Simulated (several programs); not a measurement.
## What each method gives for YN (Fm-3m)

Measured values to be reproduced:
- volume: 14.5 Å³ an atom (from the lattice constants; cubic cell edge; a printed reference work on rock salt type crystal structures and defects)

A 2-atom cell of YN started from a crystallographic database, relaxed with r2SCAN in the unnamed code, was computed with several methods. The symmetry is Fm-3m (No. 225, cubic); conventional cell a = 4.896 Å, 14.67 Å³ an atom. Y is surrounded by 6 N at 2.45 Å; N is surrounded by 6 Y at 2.45 Å. The values are computed, spin-unpolarised.

```xyz
2
Lattice="0.0000 2.4480 2.4480 2.4480 0.0000 2.4480 2.4480 2.4480 0.0000" Properties=species:S:1:pos:R:3 pbc="T T T"
Y     0.0000    0.0000    0.0000
N     2.4480    2.4480    2.4480
```

Gaps and times are for a single point on this cell; volume and bulk modulus come from each method's own relaxation or energy curve at fixed shape. Times are rough, from shared hosts (Arm Neoverse V1; NVIDIA H100 80GB HBM3), and each method has its own mesh and cell size. A dagger marks a closed or tiny gap in a crystal that DFT finds insulating: a failure of the method or a wrong SCF state. The energy curve of GFN2-xTB (tblite) is jagged, so its SCF state, and with it the gap, is in doubt. PM7 (MOPAC), GFN1-xTB (tblite), GFN2-xTB (tblite) treat a cluster of cells at its zone centre, which samples few k points: where these miss a band edge, the gap comes out too large for that reason alone. Gaps from k meshes are read at a limited set of points (mesh, symmetry points, PBE's band edges), so each method's own least gap may be somewhat smaller. xTB and the PM methods were fitted mostly to molecules, and can miss a solid's gap by electronvolts. Minimal bases can be far off for gaps. Times of the plane-wave ladder aren't listed, since it ran on unlike processors and cards. GLLB-SC's gap includes the derivative discontinuity. G0W0 is at finite bands, cutoff and mesh. d marks a direct gap, i an indirect one (no mark: not told apart), a dash a value that wasn't computed or didn't pass its checks.

```csv
method,kind,gap (eV),own volume (Å³/atom),bulk modulus (GPa),atoms computed,processor time
PBEsol,semilocal,–,14.32,–,2,–
light PBE (260 eV and a coarse mesh),light plane-wave,0.13 i,–,–,2,0.58 s
LDA,semilocal,0.11 i,14.00,–,2,–
PBE,semilocal,0.20 i,14.76,160,2,–
PBE+SOC,semilocal,0.18 i,–,–,2,–
r2SCAN,semilocal,0.58 i,14.67,170,2,–
GFN1-xTB (tblite),tight binding,0.00†,–,–,cluster,–
GLLB-SC (GPAW),model potential,1.51,–,–,2,–
GFN2-xTB (tblite),tight binding,0.40,–,–,cluster,–
G0W0@PBE (260 eV screening cutoff),many-body,0.70,–,–,2,–
G0W0@LDA (140 eV screening cutoff),many-body,0.58,–,–,2,–
LC-ωPBE,hybrid,5.77 i,–,–,2,–
G0W0@r2SCAN (180 eV screening cutoff),many-body,0.82,–,–,2,–
PBE/SZV (CP2K),small basis,overlap 0.29†,14.08,198,2,–
PBE0,hybrid,1.76 i,–,–,2,–
HSE06,hybrid,1.09 i,14.55,–,2,–
G0W0@HSE06 (180 eV screening cutoff),many-body,1.14,–,–,2,–
r2SCANh,hybrid,1.15 i,–,–,2,–
DDH-PBE0,hybrid,0.65 i,–,–,2,–
G0W0@PBE0 (180 eV screening cutoff),many-body,1.34,–,–,2,–
PBE/single zeta (GPAW),small basis,overlap 0.05†,–,–,2,–
PBE/DZVP (CP2K),small basis,0.13 i,14.83,162,2,–
HSE06+SOC,hybrid,1.07 i,–,–,2,–
PM7 (MOPAC),semi-empirical,3.00,–,–,cluster,–
```

Against HSE06 (1.09 eV) and with closed or daggered gaps left aside, the nearest gap at the points sampled is that of HSE06+SOC (-0.02 eV) and the farthest that of LC-ωPBE (+4.68 eV). HSE06 is only a yardstick of convenience, and nearness to it can be luck.

Volumes against r2SCAN's: PBEsol -2.4 %, LDA -4.6 %, PBE +0.6 %, PBE/SZV (CP2K) -4.0 %, HSE06 -0.8 %, PBE/DZVP (CP2K) +1.1 %.

Comparison with experiment:
- Volume, measured 14.5 Å³ an atom: PBEsol -1.2 %, LDA -3.4 %, PBE +1.8 %, r2SCAN +1.2 %, PBE/SZV (CP2K) -2.9 %, HSE06 +0.4 %, PBE/DZVP (CP2K) +2.3 %.
The calculations are for a static lattice; samples hold vibrations, temperature and, in optical gaps, excitons. A measured value is shown where most reports agree with it, and only for the quantities listed.

Only the rows marked +SOC include spin-orbit coupling.
